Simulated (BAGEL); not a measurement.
**RI-MP2/aug-cc-pVDZ (density fitting with qzvpp-jkfit) run of CH2F2 (difluoromethane)**

Aim: the energy change on altering one bond length of CH2F2 (difluoromethane) at RI-MP2/aug-cc-pVDZ (density fitting with qzvpp-jkfit), from 2 runs. 

The results are computed with BAGEL 1.2.2.

16 further runs of the same task are left out: 16 set aside as unsound or not needed.

**What is known from experiment.**

Difluoromethane is a near-prolate asymmetric top, and its rotational constants are A = 1.639, B = 0.354 and C = 0.309 cm⁻¹ [4]. Compiled values of the gas-phase electric dipole moment are 1.97 D [8], 1.978 D [9] and 6.54 × 10⁻³⁰ C m [7]; the last is an older value and, once converted, slightly below the other two.

Three ground-state vibrational wavenumbers come from an older compilation: 1508 cm⁻¹ for the CH₂ deformation ν₂, 1079 cm⁻¹ for the C–F stretch ν₃ and 532 cm⁻¹ for the CF₂ deformation ν₄ [12]. The ν₃ value is unusual, since this fundamental is normally placed near 1110 cm⁻¹.

The standard enthalpy of formation of the gas is given as −452.2 kJ/mol [5] and −452.3 kJ/mol [6]. An older compiled value, −106.3 kcal/mol [2], is less negative by about 7 kJ/mol. The atomization enthalpy of 420.1 kcal/mol [2] probably rests on that older value and would then be slightly too low. A static calculation leaves out the zero-point energy, roughly 20 kcal/mol, and so gives a larger atomization energy than the measured enthalpy.

The first ionisation energy is 12.71 eV [10]. Dissociative photoionization to CHF₂⁺ and a hydrogen atom has a 0 K onset of 13.060 ± 0.015 eV [1]. The C 1s binding energy, from X-ray photoelectron spectroscopy of the gas, is 296.4 ± 0.2 eV [3].

In the vacuum-ultraviolet absorption spectrum, the first band is centred on 9.28 eV, a value quoted from earlier work that compared absorption with fluorescence [11]. The second band, recorded with synchrotron radiation on commercial gas at room temperature, is most intense at 10.285 eV, above its apparent onset; it is assigned to a Rydberg state with n = 3, whereas the first band is described as largely valence in character [11]. In a reanalysed earlier spectrum, a peak at 11.732 eV is assigned, with the help of a calculation, to the 3¹B₁ valence state, which accounts for some of the peaks in the third band but not for its whole range [11]. The most intense band of the spectrum, also from earlier data, is about 2 eV wide with a broad maximum near 15.7 eV; it overlaps the band before it and is held to contain both valence and Rydberg states, so the maximum is not the energy of a single transition [11].

Sources

[1] a printed reference work, on dissociative photoionization thermochemistry of fluorinated ethenes
[2] a printed reference work, on atomization energies and formation heats of organic molecules
[3] a printed reference work, on core-level binding energies of small gas molecules
[4] a printed reference work, on rotational constants, vibrational frequencies and rotation barriers of molecules
[5] a printed reference work, on standard thermodynamic properties of carbon compounds
[6] a printed reference work, on standard thermodynamic properties of chemical substances
[7] a printed reference work, on molecular polarisabilities and hyperpolarisabilities of small molecules
[8] a printed reference work, on gas-phase electric dipole moments of small molecules
[9] a printed reference work, on electric dipole moments of small molecules
[10] a printed reference work, on gas-phase proton affinities and ionisation energies
[11] "The valence and Rydberg states of difluoromethane: A combined experimental vacuum ultraviolet spectrum absorption and theoretical study by ab initio configuration interaction and density functional computations" (2023, arXiv:2307.13354)
[12] a printed reference work, on photoelectron spectra of fluoromethanes and halogenated ethane

This is context; the session makes no direct comparison.

### Step 1. The system as given

CH2F2: 5 atoms, total charge 0, spin state singlet. As SMILES, `FCF`. The coordinates come from a PBE0-D4/def2-TZVP relaxation.

Bond lengths: F1–C2 1.351 Å, C2–F3 1.351 Å, C2–H4 1.093 Å, C2–H5 1.094 Å. Angles: F1–C2–F3 108.6°, F1–C2–H4 108.8°, F1–C2–H5 108.8°, F3–C2–H4 108.8°, F3–C2–H5 108.8°, H4–C2–H5 113.0°.

### Step 2. A single-point energy at RI-MP2/aug-cc-pVDZ (density fitting with qzvpp-jkfit)

The input, calc.json:

```json
{ "bagel": [

{
  "title": "molecule",
  "basis": "aug-cc-pvdz.json",
  "df_basis": "qzvpp-jkfit",
  "angstrom": "true",
  "geometry": [
    { "atom": "F", "xyz": [   -1.073300,    0.191200,    0.698300 ] },
    { "atom": "C", "xyz": [    0.010100,   -0.016900,   -0.082300 ] },
    { "atom": "F", "xyz": [    1.090500,   -0.179200,    0.713200 ] },
    { "atom": "H", "xyz": [   -0.142700,   -0.932900,   -0.659500 ] },
    { "atom": "H", "xyz": [    0.165300,    0.864200,   -0.711100 ] }
  ]
},
{ "title": "hf" },
{ "title": "mp2", "ncore": 3 }

]}
```

The basis set aug-cc-pVDZ is read from a file made from the Basis Set Exchange's data (not shown).

The run is started by

```bash
$ BAGEL_NUM_THREADS=1 BAGEL calc.json > calc.out
```

The program printed:

```text
* using 1 threads per process

  ===============================================================
  ===============================================================

  *** Geometry ***

  { "atom" : "F", "xyz" : [     -2.028243,      0.361316,      1.319596 ] },
  { "atom" : "C", "xyz" : [      0.019086,     -0.031936,     -0.155524 ] },
  { "atom" : "F", "xyz" : [      2.060746,     -0.338639,      1.347753 ] },
  { "atom" : "H", "xyz" : [     -0.269664,     -1.762926,     -1.246274 ] },
  { "atom" : "H", "xyz" : [      0.312372,      1.633101,     -1.343784 ] },

  Number of auxiliary basis functions:      265

  Since a DF basis is specified, we compute 2- and 3-index integrals:
    o Being stored without compression. Storage requirement is 0.016 GB

  Number of basis functions:       87
  Number of electrons      :       26

    * METHOD: MOLECULE                             0.07

  *** RHF ***

  === Nuclear Repulsion ===
    77.4682105308

      * DIIS with orbital gradients will be used.

  === RHF iteration (aug-cc-pvdz.json) ===
      0       -237.73147242          0.01729636           0.02
      1       -237.86265411          0.01269350           0.02
      2       -237.93027606          0.00159607           0.02
      3       -237.93157459          0.00045644           0.02
      4       -237.93164730          0.00011532           0.02
      5       -237.93166014          0.00002405           0.02
      6       -237.93166074          0.00000425           0.02
      7       -237.93166076          0.00000055           0.02
      8       -237.93166076          0.00000012           0.02
      9       -237.93166076          0.00000003           0.02
     10       -237.93166076          0.00000001           0.02
     11       -237.93166076          0.00000000           0.02
    * SCF iteration converged.

    * Permanent dipole moment:
           (   -0.001615,     0.024900,     0.856133) a.u.

    * METHOD: HF                                   0.30

  *** RHF ***

  === Nuclear Repulsion ===
    77.4682105308

      * DIIS with orbital gradients will be used.

  === RHF iteration (aug-cc-pvdz.json) ===
      0       -237.93166076          0.00000000           0.02
    * SCF iteration converged.

    * Permanent dipole moment:
           (   -0.001615,     0.024900,     0.856133) a.u.

  === DF-MP2 calculation ===

    * freezing 3 orbitals
    * 3-index integral transformation done
    * assembly done

      MP2 correlation energy:   -0.5520351937      0.02

      MP2 total energy:       -238.4836959542

    * METHOD: MP2                                  0.06

  ===============================================================
```

Run time: 0.95 s. Hardware: 1 thread of AMD EPYC 9R14 (Zen 4), shared host; peak memory 0.08 GiB.

### Step 3. The distorted shape at the same level

The input, job.json:

```json
{ "bagel" : [

{
  "title" : "molecule",
  "basis" : "aug-cc-pvdz.json",
  "df_basis" : "qzvpp-jkfit",
  "angstrom" : "true",
  "geometry" : [
    { "atom" : "F", "xyz" : [      -1.259544,      -0.866143,       1.452876 ] },
    { "atom" : "C", "xyz" : [      -0.176144,      -1.074243,       0.672276 ] },
    { "atom" : "F", "xyz" : [       0.904256,      -1.236543,       1.467776 ] },
    { "atom" : "H", "xyz" : [      -0.328944,      -1.990243,       0.095076 ] },
    { "atom" : "H", "xyz" : [       0.165300,       0.864200,      -0.711100 ] }
  ]
},

{ "title" : "hf" },

{ "title" : "mp2", "ncore" : 3 }

]}
```

The basis set aug-cc-pVDZ is read from a file made from the Basis Set Exchange's data (not shown).

The run is started by

```bash
$ BAGEL_NUM_THREADS=1 BAGEL job.json > job.out
```

The program printed:

```text
* using 1 threads per process

  ===============================================================
  ===============================================================

  *** Geometry ***

  { "atom" : "F", "xyz" : [     -2.380193,     -1.636773,      2.745538 ] },
  { "atom" : "C", "xyz" : [     -0.332864,     -2.030025,      1.270418 ] },
  { "atom" : "F", "xyz" : [      1.708796,     -2.336728,      2.773695 ] },
  { "atom" : "H", "xyz" : [     -0.621614,     -3.761014,      0.179668 ] },
  { "atom" : "H", "xyz" : [      0.312372,      1.633101,     -1.343784 ] },

  Number of auxiliary basis functions:      265

  Since a DF basis is specified, we compute 2- and 3-index integrals:
    o Being stored without compression. Storage requirement is 0.016 GB

  Number of basis functions:       87
  Number of electrons      :       26

    * METHOD: MOLECULE                             0.07

  *** RHF ***

  === Nuclear Repulsion ===
    74.0490949383

      * DIIS with orbital gradients will be used.

  === RHF iteration (aug-cc-pvdz.json) ===
      0       -237.44823323          0.01860545           0.02
      1       -237.59772803          0.01542777           0.02
      2       -237.71232047          0.00212987           0.02
      3       -237.71613259          0.00053212           0.02
      4       -237.71636400          0.00027796           0.02
      5       -237.71642463          0.00006650           0.02
      6       -237.71643022          0.00001218           0.02
      7       -237.71643038          0.00000333           0.02
      8       -237.71643039          0.00000096           0.02
      9       -237.71643039          0.00000030           0.02
     10       -237.71643039          0.00000015           0.02
     11       -237.71643039          0.00000005           0.02
     12       -237.71643039          0.00000001           0.02
     13       -237.71643039          0.00000000           0.02
    * SCF iteration converged.

    * Permanent dipole moment:
           (    0.099795,     0.595648,     0.318420) a.u.

    * METHOD: HF                                   0.34

  *** RHF ***

  === Nuclear Repulsion ===
    74.0490949383

      * DIIS with orbital gradients will be used.

  === RHF iteration (aug-cc-pvdz.json) ===
      0       -237.71643039          0.00000000           0.02
    * SCF iteration converged.

    * Permanent dipole moment:
           (    0.099794,     0.595648,     0.318420) a.u.

  === DF-MP2 calculation ===

    * freezing 3 orbitals
    * 3-index integral transformation done
    * assembly done

      MP2 correlation energy:   -0.5903795854      0.02

      MP2 total energy:       -238.3068099787

    * METHOD: MP2                                  0.06

  ===============================================================
```

It took 0.91 s on 1 thread of AMD EPYC 9R14 (Zen 4), shared host; peak memory 0.08 GiB.

### Step 4. Summary of results

Level: RI-MP2/aug-cc-pVDZ (density fitting with qzvpp-jkfit), 3 core orbitals frozen.

```
                                                         quantity          value
                                        first shape: total energy  -238.48370 Eh
         first shape: correlation energy (3 core orbitals frozen)     -552.0 mEh
                                    distorted shape: total energy  -238.30681 Eh
     distorted shape: correlation energy (3 core orbitals frozen)     -590.4 mEh
energy change with the C2–H5 bond stretched from 1.094 to 2.406 Å       4.813 eV
```

**Reading.** One bond (distorted shape) is far stretched, which a spin-restricted single reference describes badly; perturbation theory on it can break down and give far too much correlation. With the C2–H5 bond stretched from 1.094 to 2.406 Å the energy rises by 4.81 eV (464 kJ/mol). The first shape isn't relaxed at this level, so the change isn't measured from a minimum. A restricted reference can't describe the breaking bond well at this length.
